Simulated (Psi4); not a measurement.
# TDHF/pcseg-1 (save jk yes, sweep point 2) run of Br2 (bromine)

Wanted: the vertical excitations of Br2 (bromine). 

Program for the calculation: Psi4 1.11.

3 further runs of the same task are left out: 3 set aside as unsound or not needed.

**Experimental background.**

Measured properties of the free Br₂ molecule

All values concern gaseous Br₂, and all except those from [15] are compiled in reference works. The equilibrium bond length of the ground state, from molecular spectroscopy, is 228.10 pm [2]. The rotational constants are Bₑ = 0.082107 cm⁻¹ and B₀ = 0.081948 cm⁻¹ [6]. For ⁷⁹Br₂ the harmonic wavenumber ωₑ is 325.321 cm⁻¹ from molecular spectroscopy [2] and 325.26 ± 0.1 cm⁻¹ from resonance Raman scattering of the gas [7]. Another compiled harmonic value is 323.2 cm⁻¹ [8]. The isotopologue matters at this level, since ωₑ of ⁷⁹Br⁸¹Br lies about 2 cm⁻¹ below that of ⁷⁹Br₂.

The spectroscopic dissociation energy D₀ is 1.9707 eV [2]. Spin-orbit coupling stabilises the separated atoms more than the molecule and lowers this energy by roughly 0.3 eV, which is decisive for a calculation that omits it; zero-point motion takes off a further 0.02 eV. At 298 K the bond dissociation energy is given as 46.1 kcal/mol [1] and 193 kJ/mol [3], which agree after conversion.

The formation enthalpy of the gas is 30.91 kJ/mol at 298 K, relative to liquid bromine [4], and 10.922 ± 0.03 kcal/mol at 0 K [5], where the stable element is solid. Both therefore include the cohesion of a condensed phase.

The first ionisation potential is 10.52 eV [12], and the average dipole polarizability is 7.02 × 10⁻²⁴ cm³ [11].

Two Rydberg states were reached from the ground state by (2+1) REMPI in a supersonic jet in helium, at a rotational temperature of about 25 K. The v = 1 level of [²Π₁/₂]c 5d; 0g⁺ was excited at a two-photon energy of about 81405 cm⁻¹ [15]. For the v = 2 level of [²Π₃/₂]c 6d; 0g⁺ the one-photon energy was 40666.5 cm⁻¹ [15], and the transition takes two such photons. These are energies of single vibronic levels, not vertical excitation energies.

Two other bond lengths are 2.284 Å [10] and an average length of 2.286 Å [9]; the equilibrium length above is the one to compare with a calculated energy minimum.

The electron affinity is less certain. It is given as 2.6 eV [14] and 2.53 eV [13], the latter an older value that later measurements place slightly lower.

An absorption maximum of 483 nm is given for ⁷⁹Br₂ [7]. It belongs to the ³Π(0u⁺) component and is not the maximum of the visible band as a whole, which lies near 415 nm.

Sources

[1] a printed reference work, on bond dissociation energies of gaseous molecules
[2] a printed reference work, on vibration-rotation spectra and constants of diatomic molecules
[3] a printed reference work, on chemical bond energies of small molecules
[4] a printed reference work, on standard thermodynamic data and third law
[5] a printed reference work, on enthalpies of formation of small gas molecules
[6] a printed reference work, on rotational constants and moments of inertia of molecules
[7] a printed reference work, on resonance Raman spectroscopy of diatomic species
[8] a printed reference work, on vibrational spectra and constants of diatomic molecules
[9] a printed reference work, on bond lengths and bond energies of small molecules
[10] a printed reference work, on preparation and properties of halogen fluorides
[11] a printed reference work, on average electric dipole polarizabilities of molecules
[12] a printed reference work, on ionic radii, ionisation potentials and electron affinities
[13] a printed reference work, on electron affinities and ionization energies of molecules
[14] a printed reference work, on molecular dipole moments, polarizabilities and electron affinities
[15] "Predissociation Dynamics of Br2 in the [2Π1/2]c5d; 0g+ and [2Π3/2]c6d; 0g+ Rydberg States by Velocity Map Imaging Study" (2022, doi:10.1021/acsomega.2c02921)

This is context; the session makes no direct comparison.

### 1 The system as given

Br2 has 2 atoms, charge 0, and is taken as a singlet. SMILES: `BrBr`. Geometry: relaxed at GFN2-xTB.

Bond lengths: Br1–Br2 2.282 Å.

### 2 The excited states at TDHF/pcseg-1 (save jk yes, sweep point 2)

br2.inp

```
memory 1600 mb

molecule {
  0 1
  Br     0.973120    -0.325440     0.498590
  Br    -0.973120     0.325440    -0.498590
  symmetry c1
}

set globals {
  basis    pcseg-1
  puream   true
  scf_type pk
  save_jk  true
}

from psi4.driver.procrouting.response.scf_response import tdscf_excitations
e_tot, wfn = energy('scf', return_wfn=True)
states = tdscf_excitations(wfn, states=4, tda=False)
print_variables()
```

Run with:

```bash
$ psi4 br2.inp br2.out -n 1
```

br2.out:

```text
Psi4 1.11 release

   => Loading Basis Set <=

    Name: PCSEG-1
    Role: ORBITAL
    Keyword: BASIS

         ---------------------------------------------------------
                                   SCF
                              RHF Reference
                        1 Threads,   1525 MiB Core
         ---------------------------------------------------------

  ==> Geometry <==

    Molecular point group: c1
    Full point group: D_inf_h

    Geometry (in Angstrom), charge = 0, multiplicity = 1:

       Center              X                  Y                   Z               Mass
    ------------   -----------------  -----------------  -----------------  -----------------
         BR           1.140818003057    -0.000000000000    -0.000000000000    78.918337600000
         BR          -1.140818003057     0.000000000000     0.000000000000    78.918337600000

  Running in c1 symmetry.

  Rotational constants: A = ************  B =      0.08206  C =      0.08206 [cm^-1]
  Rotational constants: A = ************  B =   2460.23472  C =   2460.23472 [MHz]
  Nuclear repulsion =  284.112838916209910

  Charge       = 0
  Multiplicity = 1
  Electrons    = 70
  Nalpha       = 35
  Nbeta        = 35

  ==> Algorithm <==

  SCF Algorithm Type is PK.
  DIIS enabled.
  MOM disabled.
  Fractional occupation disabled.
  Guess Type is SAD.
  Energy threshold   = 1.00e-06
  Density threshold  = 1.00e-06
  Integral threshold = 1.00e-12

  ==> Primary Basis <==

  Basis Set: PCSEG-1
    Blend: PCSEG-1
    Number of shells: 22
    Number of basis functions: 54
    Number of Cartesian functions: 58
    Spherical Harmonics?: true
    Max angular momentum: 2

  ==> Integral Setup <==

  Using in-core PK algorithm.
   Calculation information:
      Number of atoms:                   2
      Number of AO shells:              22
      Number of primitives:             64
      Number of atomic orbitals:        58
      Number of basis functions:        54

      Integral cutoff                 1.00e-12
      Number of threads:                 1

  Performing in-core PK
  Using 2206710 doubles for integral storage.
  We computed 27602 shell quartets total.
  Whereas there are 32131 unique shell quartets.

  ==> DiskJK: Disk-Based J/K Matrices <==

    J tasked:                  Yes
    K tasked:                  Yes
    wK tasked:                  No
    Memory [MiB]:             1144
    Schwarz Cutoff:          1E-12

  Minimum eigenvalue in the overlap matrix is 2.4324566753E-02.
  Reciprocal condition number of the overlap matrix is 8.4000938217E-03.
    Using symmetric orthogonalization.

  ==> Pre-Iterations <==

  SCF Guess: Superposition of Atomic Densities via on-the-fly atomic UHF (no occupation information).

   -------------------------
    Irrep   Nso     Nmo
   -------------------------
     A         54      54
   -------------------------
    Total      54      54
   -------------------------

  ==> Iterations <==

                        Total Energy        Delta E     RMS |[F,P]|

   @RHF iter SAD: -5140.74669093166085   -5.14075e+03   0.00000e+00
   @RHF iter   1: -5144.05153569035247   -3.30484e+00   1.03000e-02 DIIS/ADIIS
   @RHF iter   2: -5144.14708714261724   -9.55515e-02   1.98738e-03 DIIS/ADIIS
   @RHF iter   3: -5144.15065301052800   -3.56587e-03   1.47201e-04 DIIS/ADIIS
   @RHF iter   4: -5144.15071848398566   -6.54735e-05   4.27343e-05 DIIS
   @RHF iter   5: -5144.15072325172332   -4.76774e-06   7.83418e-06 DIIS
   @RHF iter   6: -5144.15072346494435   -2.13221e-07   5.33315e-07 DIIS
  Energy and wave function converged.

  ==> Post-Iterations <==

    Orbital Energies [Eh]
    ---------------------

    Doubly Occupied:

       1A   -489.991071     2A   -489.991053     3A    -65.163548
       4A    -65.163542     5A    -58.567255     6A    -58.567253
       7A    -58.564976     8A    -58.564976     9A    -58.564975
      10A    -58.564975    11A     -9.871587    12A     -9.871539
      13A     -7.516268    14A     -7.516113    15A     -7.503223
      16A     -7.503223    17A     -7.503205    18A     -7.503205
      19A     -3.264472    20A     -3.262283    21A     -3.257314
      22A     -3.257314    23A     -3.256729    24A     -3.256729
      25A     -3.241621    26A     -3.241621    27A     -3.241613
      28A     -3.241613    29A     -1.107910    30A     -0.949661
      31A     -0.538755    32A     -0.509293    33A     -0.509293
      34A     -0.409195    35A     -0.409195

    Virtual:

      36A      0.003851    37A      0.460774    38A      0.480131
      39A      0.480131    40A      0.552742    41A      0.582041
      42A      0.582041    43A      0.599545    44A      0.667150
      45A      0.667150    46A      0.756343    47A      0.756343
      48A      0.795740    49A      0.795740    50A      0.810099
      51A      0.954187    52A      0.954187    53A      1.036463
      54A      1.289801

    Final Occupation by Irrep:
              A
    DOCC [    35 ]
    NA   [    35 ]
    NB   [    35 ]

  @RHF Final Energy: -5144.15072346494435

   => Energetics <=

    Nuclear Repulsion Energy =            284.1128389162099097
    One-Electron Energy =               -7729.6340260831366322
    Two-Electron Energy =                2301.3704637019827715
    Total Energy =                      -5144.1507234649443490

Computation Completed

Properties will be evaluated at   0.000000,   0.000000,   0.000000 [a0]

Properties computed using the SCF density matrix

 Multipole Moments:

 ------------------------------------------------------------------------------------
     Multipole            Electronic (a.u.)      Nuclear  (a.u.)        Total (a.u.)
 ------------------------------------------------------------------------------------

 L = 1.  Multiply by 2.5417464519 to convert [e a0] to [Debye]
 Dipole X            :         -0.0000000            0.0000000           -0.0000000
 Dipole Y            :         -0.0000000            0.0000000           -0.0000000
 Dipole Z            :         -0.0000000            0.0000000           -0.0000000
 Magnitude           :                                                    0.0000000

 ------------------------------------------------------------------------------------

	total time  =          0 seconds =       0.00 minutes

******************************************************************************************
**********                               WARNING                                **********
**********       The names of excited state variables changed between 1.5       **********
**********     and 1.6. For a quick solution, remove the symmetry specifier     **********
**********   from the variable name. For full details, see 'Notes on Psivars'   **********
**********                        in the documentation.                         **********
******************************************************************************************

         ---------------------------------------------------------
                         TDSCF excitation energies
         ---------------------------------------------------------

  ==> Options <==

     Residual threshold  : 1.0000e-04
     Initial guess       : denominators
     Reference           : RHF
     Solver type         : RPA (Hamiltonian)

  ==> Requested Excitations <==

      4 singlet states with A symmetry

  ==> Seeking the lowest 4 singlet states with A symmetry

                        Generalized Hamiltonian Solver

  ==> Options <==

    Max number of iterations        = 60
    Eigenvector tolerance           = 1.0000e-04
    Max number of expansion vectors = 800

  => Iterations <=
                              Max[D[value]]     Max[|R|]   # vectors
  HamiltonianSolver iter   1:   2.26499e-01  2.18109e-01     16
  HamiltonianSolver iter   2:   1.17842e-02  3.77590e-02     24
  HamiltonianSolver iter   3:   4.02738e-04  3.50510e-03     32
  HamiltonianSolver iter   4:   2.36392e-06  3.85725e-04     40
  HamiltonianSolver iter   5:   1.35539e-08  3.61975e-05     48      Converged

******************************************************************************************
**********                               WARNING                                **********
**********  Length-gauge rotatory strengths are **NOT** gauge-origin invariant  **********
******************************************************************************************

                                    Excitation Energy         Total Energy        Oscillator Strength             Rotatory Strength
     #   Sym: GS->ES (Trans)        au              eV              au          au (length)    au (velocity)    au (length)    au (velocity)
    ---- -------------------- --------------- --------------- --------------- --------------- --------------- --------------- ---------------
     1        A->A (1 A)       0.12230         3.32782        -5144.02843      0.0003          0.0014         -0.0000         -0.0000
     2        A->A (1 A)       0.12230         3.32782        -5144.02843      0.0003          0.0014         -0.0000         -0.0000
     3        A->A (1 A)       0.21884         5.95492        -5143.93188      0.0000          0.0000         -0.0000          0.0000
     4        A->A (1 A)       0.21884         5.95492        -5143.93188      0.0000          0.0000          0.0000          0.0000

Contributing excitations and de-excitations
Only contributions with abs(coeff) > 1.00e-01 will be printed:

Excited State    1 (1 A):   0.12230 au   372.57 nm f = 0.0003
  Sums of squares: Xssq =  1.006661e+00; Yssq =  6.660798e-03; Xssq - Yssq =  1.000000e+00
     35a  ->  36a     0.998223 (99.645%)

Excited State    2 (1 A):   0.12230 au   372.57 nm f = 0.0003
  Sums of squares: Xssq =  1.006661e+00; Yssq =  6.660798e-03; Xssq - Yssq =  1.000000e+00
     34a  ->  36a    -0.998223 (99.645%)

Excited State    3 (1 A):   0.21884 au   208.20 nm f = 0.0000
  Sums of squares: Xssq =  1.002033e+00; Yssq =  2.033379e-03; Xssq - Yssq =  1.000000e+00
     32a  ->  36a     0.994690 (98.941%)

Excited State    4 (1 A):   0.21884 au   208.20 nm f = 0.0000
  Sums of squares: Xssq =  1.002033e+00; Yssq =  2.033379e-03; Xssq - Yssq =  1.000000e+00
     33a  ->  36a    -0.994690 (98.941%)

******************************************************************************************
**********                               WARNING                                **********
**********       The names of excited state variables changed between 1.5       **********
**********     and 1.6. For a quick solution, remove the symmetry specifier     **********
**********   from the variable name. For full details, see 'Notes on Psivars'   **********
**********                        in the documentation.                         **********
******************************************************************************************

  Variable Map:
  ----------------------------------------------------------------------------
  "CURRENT ENERGY"           =>   -5144.150723464944
  "CURRENT REFERENCE ENERGY" =>   -5144.150723464944
  "DD SOLVATION ENERGY"      =>       0.000000000000
  "HF KINETIC ENERGY"        =>    5146.615225508496
  "HF POTENTIAL ENERGY"      =>  -10290.765948973440
  "HF TOTAL ENERGY"          =>   -5144.150723464944
  "HF VIRIAL RATIO"          =>       1.999521141190
  "NUCLEAR REPULSION ENERGY" =>     284.112838916210
  "ONE-ELECTRON ENERGY"      =>   -7729.634026083137
  "PCM POLARIZATION ENERGY"  =>       0.000000000000
  "PE ENERGY"                =>       0.000000000000
  "SCF ITERATION ENERGY"     =>   -5144.150723464944
  "SCF ITERATIONS"           =>       6.000000000000
  "SCF TOTAL ENERGY"         =>   -5144.150723464944
  "TWO-ELECTRON ENERGY"      =>    2301.370463701983

  Array Variable Map:
  ----------------------------------------------------------------------------
  "CURRENT DIPOLE"           =>      -0.000000000000 ... -0.000000000000 1 by 3
  "SCF DIPOLE"               =>      -0.000000000000 ... -0.000000000000 1 by 3
  "SCF TOTAL ENERGIES"       =>   -5140.746690931661 ... -5144.150723464944 1 by 7

    Psi4 run time: 0:00:01.45
```

It took 2.2 s on 1 thread of Intel Xeon 6975P-C (Granite Rapids), shared host; peak memory 0.21 GiB.

The roots found:

```csv
excited state,energy (eV),strength,label
1,3.328,0.0003,A 1
2,3.328,0.0003,A 1
3,5.955,0.0000,A 1
4,5.955,0.0000,A 1
```

### 3 Summary of results

Level: TDHF/pcseg-1 (save jk yes, sweep point 2).

```
                             quantity           value
    ground-state or mean-field energy  -5144.15072 Eh
 dipole moment (Hartree–Fock density)          0.00 D
  HOMO energy (Hartree–Fock orbitals)       -11.13 eV
  LUMO energy (Hartree–Fock orbitals)         0.10 eV
HOMO–LUMO gap (Hartree–Fock orbitals)        11.24 eV
             lowest excitation energy         3.33 eV
```
